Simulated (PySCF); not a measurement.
**revPBE/cc-pVTZ run of GeO (SMILES [O]=[Ge])**

What is the vertical ionisation energy of GeO at revPBE/cc-pVTZ? The job is set up through a Python script.

The results are computed with PySCF 2.14.0.

9 further runs of the same task are left out: 3 that didn't finish, 6 set aside as unsound or not needed.

**What is known from experiment.**

Germanium monoxide is a closed-shell diatomic with ten valence electrons, isovalent with CO and SiO, and it has a short, strong and polar multiple bond.

The equilibrium Ge–O distance in the X ¹Σ⁺ ground state, compiled from spectroscopy, is 1.625 Å [2]. Two other reference works give 1.651 Å [3] and 1.650 Å [4] for the gaseous molecule. These are old values, too long by about 0.03 Å, and the shorter distance is the one to set beside a computed equilibrium geometry.

The harmonic wavenumber ωₑ of the ground state is 986.49 cm⁻¹, also a compiled spectroscopic value [2]. The observed stretching fundamental of ⁷⁴Ge¹⁶O in an inert gas matrix is 973 cm⁻¹ [5]. The two are different quantities: anharmonicity lowers the fundamental by roughly 9 cm⁻¹, and the matrix can shift it further. A harmonic calculation therefore belongs beside ωₑ.

For the strength of the bond, reference works give 669 kJ/mol [6] and, in an older compilation, a dissociation energy of 6.89 eV [7]; on a common scale they differ by about 4 kJ/mol. Both are somewhat higher than the later accepted value of roughly 660 kJ/mol. The polarity of the bond appears in a total dipole moment of 3.282 D for the gaseous molecule [1].

The compiled standard entropy of the gas, 219.91 J/(mol K) [8], is an old value, lower than later tables by about 4 J/(mol K).

Sources

[1] a printed reference work, on electric dipole moments of small molecules
[2] a printed reference work, on spectroscopic constants of ground-state diatomic molecules
[3] a printed reference work, on bond energies and lengths of gaseous monoxides
[4] a printed reference work, on bond properties of heteronuclear diatomic molecules
[5] a printed reference work, on vibrational frequencies of diatomic molecules and radicals
[6] a printed reference work, on melting points, boiling points and bond dissociation energies
[7] a printed reference work, on electron affinities and diatomic molecule dissociation energies
[8] a printed reference work, on germanium electrode potentials and thermodynamic data

The runs below aren't set against these values.

**1. Starting point**

The species is GeO (2 atoms), meant as a singlet with charge 0. As SMILES, `[O]=[Ge]`. Geometry: relaxed at PBE0-D4/def2-TZVP.

Bond lengths: O1–Ge2 1.623 Å.

**2. The energy at revPBE/cc-pVTZ**

File job.py:

```python
from pyscf import gto, dft

mol = gto.M(
    atom='''
O    0.000000   0.000000  -0.023040
Ge   0.000000   0.000000   1.599530
''',
    verbose=4,
    max_memory=1860,
    basis='cc-pvtz',
)

mf = dft.RKS(mol, xc='revpbe')
mf.grids.level = 5
mf.conv_tol = 1e-10
mf.kernel()
if not mf.converged:
    mf = mf.newton().run(mf.mo_coeff, mf.mo_occ)

energy = mf.e_tot
print('E = %.10f Eh' % energy)
```

On the command line:

```console
$ OMP_NUM_THREADS=1 python job.py
```

What it wrote:

```text
PySCF version 2.14.0

[INPUT] num. atoms = 2
[INPUT] num. electrons = 40
[INPUT] charge = 0
[INPUT] spin (= nelec alpha-beta = 2S) = 0
[INPUT] symmetry False subgroup None
[INPUT] Mole.unit = angstrom
[INPUT] Symbol           X                Y                Z      unit          X                Y                Z       unit  Magmom
[INPUT]  1 O      0.000000000000   0.000000000000  -0.023040000000 AA    0.000000000000   0.000000000000  -0.043539289910 Bohr   0.0
[INPUT]  2 Ge     0.000000000000   0.000000000000   1.599530000000 AA    0.000000000000   0.000000000000   3.022673628026 Bohr   0.0

nuclear repulsion = 83.4906142696586
number of shells = 19
number of NR pGTOs = 153
number of NR cGTOs = 73
basis = cc-pvtz
ecp = {}

******** <class 'pyscf.dft.rks.RKS'> ********
method = RKS
initial guess = minao
damping factor = 0
level_shift factor = 0
DIIS = <class 'pyscf.scf.diis.CDIIS'>
diis_start_cycle = 1
diis_space = 8
diis_damp = 0
SCF conv_tol = 1e-10
SCF conv_tol_grad = None
SCF max_cycles = 50
direct_scf = True
direct_scf_tol = 1e-13
XC library pyscf.dft.libxc version 7.0.0
    S. Lehtola, C. Steigemann, M. J.T. Oliveira, and M. A.L. Marques.,  SoftwareX 7, 1–5 (2018)
XC functionals = revpbe
    Y. Zhang and W. Yang.,  Phys. Rev. Lett. 80, 890 (1998)
    J. P. Perdew, K. Burke, and M. Ernzerhof.,  Phys. Rev. Lett. 77, 3865 (1996)
    J. P. Perdew, K. Burke, and M. Ernzerhof.,  Phys. Rev. Lett. 78, 1396 (1997)
radial grids:
    Treutler-Ahlrichs [JCP 102, 346 (1995); DOI:10.1063/1.469408] (M4) radial grids

becke partition: Becke, JCP 88, 2547 (1988); DOI:10.1063/1.454033
pruning grids: <function nwchem_prune>
grids dens level: 5
symmetrized grids: False
atomic radii adjust function: <function treutler_atomic_radii_adjust>
small_rho_cutoff = 0
Set gradient conv threshold to 1e-05
Initial guess from minao.
tot grids = 87720
init E= -2151.56130563267
  HOMO = -0.299787075236159  LUMO = -0.100131870182187  gap/eV = 5.43289
cycle= 1 E= -2151.76569742146  delta_E= -0.204  |g|= 1.32  |ddm|= 1.35
  HOMO = -0.0510697855084228  LUMO = 0.0721088553876381  gap/eV = 3.35186
cycle= 2 E= -2145.69792507871  delta_E= 6.07  |g|= 3.74  |ddm|=  3.1
  HOMO = -0.269700911937701  LUMO = -0.0924393496106297  gap/eV = 4.82353
cycle= 3 E= -2152.01827757333  delta_E= -6.32  |g|= 0.577  |ddm|= 2.95
  HOMO = -0.233632863355952  LUMO = -0.0875601779032748  gap/eV = 3.97484
cycle= 4 E= -2152.03289461059  delta_E= -0.0146  |g|= 0.657  |ddm|= 0.716
  HOMO = -0.254582973693432  LUMO = -0.101483509228977  gap/eV = 4.16605
cycle= 5 E= -2152.10565495655  delta_E= -0.0728  |g|= 0.259  |ddm|= 0.222
  HOMO = -0.252294969334129  LUMO = -0.0975296365435727  gap/eV = 4.21138
cycle= 6 E= -2152.11540252218  delta_E= -0.00975  |g|= 0.174  |ddm|= 0.0669
  HOMO = -0.259651234441646  LUMO = -0.099889037964014  gap/eV = 4.34735
cycle= 7 E= -2152.12185132434  delta_E= -0.00645  |g|= 0.0173  |ddm|= 0.0694
  HOMO = -0.259531173977564  LUMO = -0.099657290317153  gap/eV = 4.35039
cycle= 8 E= -2152.12191531129  delta_E= -6.4e-05  |g|= 0.00355  |ddm|= 0.00706
  HOMO = -0.259627831172601  LUMO = -0.0996308064508974  gap/eV = 4.35374
cycle= 9 E= -2152.12191802559  delta_E= -2.71e-06  |g|= 0.000202  |ddm|= 0.00177
  HOMO = -0.25966978636059  LUMO = -0.0996676106366087  gap/eV = 4.35388
cycle= 10 E= -2152.12191803557  delta_E= -9.98e-09  |g|= 1.45e-05  |ddm|= 0.000221
  HOMO = -0.259667444779105  LUMO = -0.0996652661089876  gap/eV = 4.35388
cycle= 11 E= -2152.12191803561  delta_E= -3.82e-11  |g|= 5.53e-06  |ddm|= 1.45e-05
  HOMO = -0.259666275228902  LUMO = -0.0996651106955481  gap/eV = 4.35385
Extra cycle  E= -2152.12191803545  delta_E= 1.58e-10  |g|= 2.79e-05  |ddm|= 1.47e-05
converged SCF energy = -2152.12191803545
E = -2152.1219180355 Eh
```

It took 6.6 s on 1 thread of Arm Neoverse V1, shared host; peak memory 0.34 GiB.

**3. The doublet cation**

File input.py:

```python
from pyscf import gto, dft

mol = gto.M(
    atom=[
    ('O', (-0.000000, -0.000000, -0.023040)),
    ('Ge', (0.000000, 0.000000, 1.599530)),
],
    spin=1,
    basis='cc-pvtz',
    max_memory=1860,
    verbose=4,
    charge=1,
)

myscf = dft.UKS(mol, xc='revpbe')
myscf.conv_tol = 1e-10
myscf.grids.level = 5
myscf.kernel()
if not myscf.converged:
    myscf = myscf.newton().run(myscf.mo_coeff, myscf.mo_occ)

etot = myscf.e_tot
print('E(%s) = %.9f' % ('REVPBE', etot))
```

On the command line:

```console
$ OMP_NUM_THREADS=1 python input.py
```

What it wrote:

```text
PySCF version 2.14.0

[INPUT] num. atoms = 2
[INPUT] num. electrons = 39
[INPUT] charge = 1
[INPUT] spin (= nelec alpha-beta = 2S) = 1
[INPUT] symmetry False subgroup None
[INPUT] Mole.unit = angstrom
[INPUT] Symbol           X                Y                Z      unit          X                Y                Z       unit  Magmom
[INPUT]  1 O      0.000000000000   0.000000000000  -0.023040000000 AA    0.000000000000   0.000000000000  -0.043539289910 Bohr   0.0
[INPUT]  2 Ge     0.000000000000   0.000000000000   1.599530000000 AA    0.000000000000   0.000000000000   3.022673628026 Bohr   0.0

nuclear repulsion = 83.4906142696586
number of shells = 19
number of NR pGTOs = 153
number of NR cGTOs = 73
basis = cc-pvtz
ecp = {}

[... 89 lines left out ...]
converged SCF energy = -2151.72221467274  <S^2> = 0.75537219  2S+1 = 2.005365
E(REVPBE) = -2151.722214673
```

It took 11 s on 1 thread of Arm Neoverse V1, shared host; peak memory 0.35 GiB.

**4. What came out**

At revPBE/cc-pVTZ:

```
                                          quantity           value
                         singlet GeO: total energy  -2152.12192 Eh
                        singlet GeO: dipole moment          2.84 D
                          singlet GeO: HOMO energy        -7.07 eV
                          singlet GeO: LUMO energy        -2.71 eV
                        singlet GeO: HOMO–LUMO gap         4.35 eV
                      doublet cation: total energy  -2151.72221 Eh
doublet cation: HOMO energy (highest over α and β)       -15.55 eV
 doublet cation: LUMO energy (lowest over α and β)       -14.72 eV
                              doublet cation: ⟨S²⟩           0.755
vertical ionisation energy (to the doublet cation)       10.876 eV
```

What this shows: The vertical ionisation energy comes to 10.88 eV (1049 kJ/mol). The negative HOMO energy of the first species, 7.07 eV, lies 3.81 eV below that difference.
